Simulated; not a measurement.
# Iron, bcc: revPBE0 at the revPBE geometry

How do the levels and moments change when part of the exchange is made exact, and what does it cost? The cell comes from an earlier revPBE relaxation. Exact exchange is dear, so the k-mesh is coarse, and revPBE is run on the same mesh for comparison.

Method: DFT, plane waves (420 eV) with PBE-made PAW files, scalar-relativistic; functionals as named at each step.

**What is known from experiment.**

The phase is α-iron, space group Im-3m, stable at ambient pressure up to 911 °C and ferromagnetic below its Curie point. Values from reference works are called compiled below; they set the scale and are not fine tests.

The lattice constant is 2.83873 ± 0.00010 Å at room temperature and 4.2 GPa, from Rietveld refinement of neutron diffraction [2]. The bcc iron had formed by decomposition of a deuteride and made up just under half of the sample by mass [2]. A calculation should be compared at that pressure, since the lattice constant is larger at ambient pressure. In a 44 nm epitaxial film on MgO(001), EXAFS gives a nearest-neighbour distance of 2.467 ± 0.004 Å, with a general statistical error of 0.01 Å for such distances [5]. This is slightly below the usual bulk distance at ambient pressure.

The compiled room-temperature elastic constants are C₁₁ = 237, C₁₂ = 141 and C₄₄ = 116 GPa [1]. Polycrystalline iron has a Young's modulus of 213 GPa and a shear modulus of 83 GPa [8], which call for an orientational average of the calculated constants.

The compiled cohesive energy is 4.28 eV per atom at 0 K, relative to neutral ground-state atoms [7]. The α–γ transition at 911 °C takes up 0.90 kJ/mol [12]. It starts from paramagnetic iron, as the Curie point is 770 °C [10], so it does not measure the energy difference between ferromagnetic bcc and fcc iron at zero kelvin.

The same neutron refinement gives a moment of 2.1 ± 1.1 μB per atom [2], too uncertain to test a calculation; the usual value is roughly 2.2 μB. The compiled hyperfine field, from ⁵⁷Fe Mössbauer spectroscopy at 298 K, has a magnitude of 33.04 ± 0.03 T [3]; its sign is negative. The compiled spin-wave stiffness is 281 meV Å², one of several literature values between 266 and 310 meV Å² listed there [11], and the anisotropy constant K₁ is 4.8 × 10⁴ J/m³ at room temperature [9].

Low-temperature calorimetry gives a compiled electronic specific heat coefficient of 5.0 mJ/(mol K²) and a Debye temperature of 464 K [6]. The former includes many-body enhancement and so exceeds what the bare band density of states gives.

Valence-band photoemission at normal emission from epitaxial Fe on ZnSe(001) shows overlapping structures 0.3 and 0.8 eV below the Fermi level, and a further peak at 2.6 eV that is clear above two monolayers [13]. Earlier work on bulk Fe(001), quoted there, places the majority-spin features near Γ at 0.7 and 2.3 eV, and assigns a feature at 0.3 eV to minority spin [13]. Angular integration and photon energy may account for part of the difference. These are peak positions, not exact band energies at Γ, and correlation narrows the measured d bands relative to Kohn–Sham bands.

For the pure metal, the Fe 2p₃/₂ binding energy and the L₃ absorption edge both lie at 707.2 ± 0.1 eV [4]. Both involve a core hole, so neither should be compared with a ground-state core eigenvalue.

Sources

[1] a printed reference work, on elastic constants and waves in cubic crystals
[2] "Hexagonal Close-packed Iron Hydride behind the Conventional Phase Diagram" (2019, doi:10.1038/s41598-019-48817-7)
[3] a printed reference work, on Moessbauer parameters of iron-bearing minerals
[4] "Chemical Interaction and Electronic Structure in a Compositionally Complex Alloy: a Case Study by means of X-ray Absorption and X-ray Photoelectron Spectroscopy" (2020, arXiv:2009.11398)
[5] "Crystal structure and local ordering in epitaxial Fe$_{100-x}$Ga$_x$/MgO(001) films" (2018, arXiv:1802.08740)
[6] a printed reference work, on low temperature specific heats of metals
[7] a printed reference work, on covalent crystals and cohesive energies of elements
[8] a printed reference work, on elastic moduli of polycrystals and temperature coefficients
[9] a printed reference work, on magnetic properties of transition metals for spintronics
[10] a printed reference work, on magnetic properties of alloys, antiferromagnets and ferromagnetic elements
[11] a printed reference work, on exchange stiffness and micromagnetic parameters of ferromagnets
[12] a printed reference work, on enthalpies of phase change and heat capacities
[13] "Interface bonding of a ferromagnetic/semiconductor junction : a photoemission study of Fe/ZnSe(001)" (2006, arXiv:cond-mat/0601710)

This is context; the session makes no direct comparison.

## (1) Starting point

Symmetry: Im-3m, No. 229, cubic system. The conventional cell has a = 2.820 Å, b = 2.820 Å, c = 2.820 Å, α = 90.00°, β = 90.00°, γ = 90.00°. Fe (site symmetry m-3m) is surrounded by 8 Fe at 2.44 Å.

As a file:

```
CELL_PARAMETERS angstrom
2.81999 0.00000 0.00000
0.00000 2.81999 0.00000
0.00000 0.00000 2.81999
ATOMIC_POSITIONS crystal
Fe 0.00000 0.00000 0.00000
Fe 0.50000 0.50000 0.50000
```

Starting moments (μB): -2.21 ×2.

## (2) revPBE, coarse mesh

The run with revPBE.

input.yaml reads:

```yaml
crystal:
  lattice:
    - [2.8199927237, 0.0, 0.0]
    - [0.0, 2.8199927237, 0.0]
    - [0.0, 0.0, 2.8199927237]
  atoms:
    - { symbol: Fe, position: [0.0, 0.0, 0.0], spin: -2.213 }
    - { symbol: Fe, position: [0.5, 0.5, 0.5], spin: -2.213 }
hamiltonian:
  xc: revpbe
  pseudopotentials:
    kind: paw
    paw:
      Fe: "pseudopotentials/Fe.paw"
basis:
  ecutwfc: 420
  fft_grid_basis: typed
kpoints:
  mp_grid: { grid: [6, 6, 6], shift: [0, 0, 0] }
magnetization:
  spin_polarized: true
scf:
  occupations: { method: fermi_dirac, width: 0.1 }
```

Output (excerpt; [...] marks lines left out):

```text
Warning: RAYON_NUM_THREADS=4 ignored (pool sized by the plan → 4); use --threads N
[...]
Pseudopotentials: kind: paw
Pseudopotential: Fe, paw, valence charge 16, recommended cutoff 420 eV (normal), <dir>
Functional definition: revPBE
[...]
Crystal: 2 atoms, lattice volume = 22.426 Å³
Basis set: ecut = 420 eV, 461 PW (Γ)
Bands: 23, of which v1, the nominal top of the filled ones, is band 16 counted from 1 (15 counted from 0)
Symmetry: 96 space group operations
Space group: Im-3m (ITA 229), of the structure as read, at distance tolerance 2.8e-5 Å
Magnetic group: BNS 229.140 (UNI 1642), of the structure as read, at distance tolerance 2.8e-5 Å
k-points: 20 of 216
[...]
Starting moments: Σ|m| = 4.426 μB on 2 of 2 sites
[...]
SCF iter   1: F=—  HF=-8967.754695 eV  |F-HF|=—  |Δ(HF+E_count)|=         —  Δρ=8.93e-2 (↑8.93e-2 ↓5.49e-2)  dr2=2.81e0  dr2_m=1.65e-1  M=-4.095 μB ∫|m|=4.151 μB  β_m=0.30  ethr=3.10e-3  ⟨swp⟩=4.8  Hψ=3423  notcnv=0
[...]
SCF iter   9: F=-8967.810981 eV  HF=-8967.810981 eV  |F-HF|=1.07e-8  |Δ(HF+E_count)|=  6.93e-10  Δρ=5.00e-6 (↑4.43e-6 ↓5.00e-6)  dr2=1.36e-8  dr2_m=2.46e-11  M=-4.220 μB ∫|m|=4.497 μB  ethr=1.08e-10  ⟨swp⟩=1.2  Hψ=2214  notcnv=0
[...]
SCF converged after 9 iterations
Magnetization: -4.2200 μB (13.8900 up, 18.1100 down)
Absolute magnetization: 4.4979 μB (∫|ρ↑−ρ↓|, with the PAW one-centre terms)
Spin contamination: 0.0820 ħ² per cell (⟨S²⟩ above its minimum at these occupations)
Per-site moments (μB) at R_I (Å): [(-2.1704158737315944, 1.007401451599732), (-2.170415873731595, 1.007401451599732)]
Free energy (F): -8967.810981 eV
[...]
E sigma→0 (E₀):  -8967.785557 eV
Entropy (-TS):   -0.050848 eV (-25.424 meV/atom)
Fermi energy:    19.008309 eV
[...]
```

Wall time 1.6 s (4 threads of an x86-64 CPU, shared host); peak memory 0.34 GiB.

## (3) revPBE0, coarse mesh

The run with revPBE0.

input.yaml: that of step 2 with these lines changed.

```diff
@@ -9,3 +9,3 @@
 hamiltonian:
-  xc: revpbe
+  xc: revpbe0
   pseudopotentials:
```

Output (excerpt; [...] marks lines left out):

```text
Warning: RAYON_NUM_THREADS=4 ignored (pool sized by the plan → 4); use --threads N
[...]
Pseudopotentials: kind: paw
Pseudopotential: Fe, paw, valence charge 16, recommended cutoff 420 eV (normal), <dir>
Functional definition: revPBE0
[...]
Crystal: 2 atoms, lattice volume = 22.426 Å³
Basis set: ecut = 420 eV, 461 PW (Γ)
Bands: 23, of which v1, the nominal top of the filled ones, is band 16 counted from 1 (15 counted from 0)
Symmetry: 96 space group operations
Space group: Im-3m (ITA 229), of the structure as read, at distance tolerance 2.8e-5 Å
Magnetic group: BNS 229.140 (UNI 1642), of the structure as read, at distance tolerance 2.8e-5 Å
k-points: 20 of 216
[...]
Starting moments: Σ|m| = 4.426 μB on 2 of 2 sites
[...]
hybrid SCF converged: 8 outer / 40 inner (+13 warm-up), last move |dexx| = 2.29e-8 eV, tail = 2.60e-8 eV
Magnetization: -5.3707 μB (13.3146 up, 18.6854 down)
Absolute magnetization: 6.3808 μB (∫|ρ↑−ρ↓|, with the PAW one-centre terms)
Spin contamination: 0.4414 ħ² per cell (⟨S²⟩ above its minimum at these occupations)
Per-site moments (μB) at R_I (Å): [(-2.9228630126559634, 1.007401451599732), (-2.9228630126559634, 1.007401451599732)]
Free energy (F): -8963.385164 eV
Frozen-core exchange: fock
[...]
E sigma→0 (E₀):  -8963.376712 eV
Entropy (-TS):   -0.016905 eV (-8.452 meV/atom)
Fermi energy:    18.899961 eV
[...]
--- Band table (eV; the first three rows and the last of 40) ---
[... band rows left out ...]
[...]
  guard bands above this table: 2 of the run's 23 bands, where the rule asks 3: the bands that hold charge and the lowest empty level above them stay in the table. The solve was not asked for them (output.publish_guard_bands: true or output.eigenvalues: true publishes all)
```

Run time: 25 s. Hardware: 4 threads of an x86-64 CPU, shared host; peak memory 0.75 GiB.

## (4) The functionals compared

```
functional               gap on the mesh  Fermi energy (eV)                         magnetic state  SCF cycles  exchange loops  CPU time
    revPBE  none (levels filled in part)             19.008  ferromagnetic, up to 2.17 μB per atom           9               -     3.5 s
   revPBE0  none (levels filled in part)             18.900  ferromagnetic, up to 2.92 μB per atom          53               8      83 s
```

## (5) Outcome

| quantity | value |
| --- | --- |
| revPBE: gap | none (levels filled in part) |
| revPBE: magnetic state | ferromagnetic, up to 2.17 μB per atom |
| revPBE0: gap | none (levels filled in part) |
| revPBE0: magnetic state | ferromagnetic, up to 2.92 μB per atom |
| revPBE0: SCF cycles, exchange loops | 53, 8 |
| revPBE0: CPU time over that of revPBE | 24 |

**Reading.** Both revPBE and revPBE0 leave levels filled in part. The largest moment goes from 2.17 to 2.92 μB; exact exchange favours larger moments in itinerant magnets. The hybrid took 24 times as much CPU time as revPBE on the same settings. The exchange operator of revPBE0 was renewed in 8 outer loops. The cell taken over is 5 % smaller than the measured one (11.78 Å³/atom, COD). The total energies in the logs cannot be compared from one functional to another.
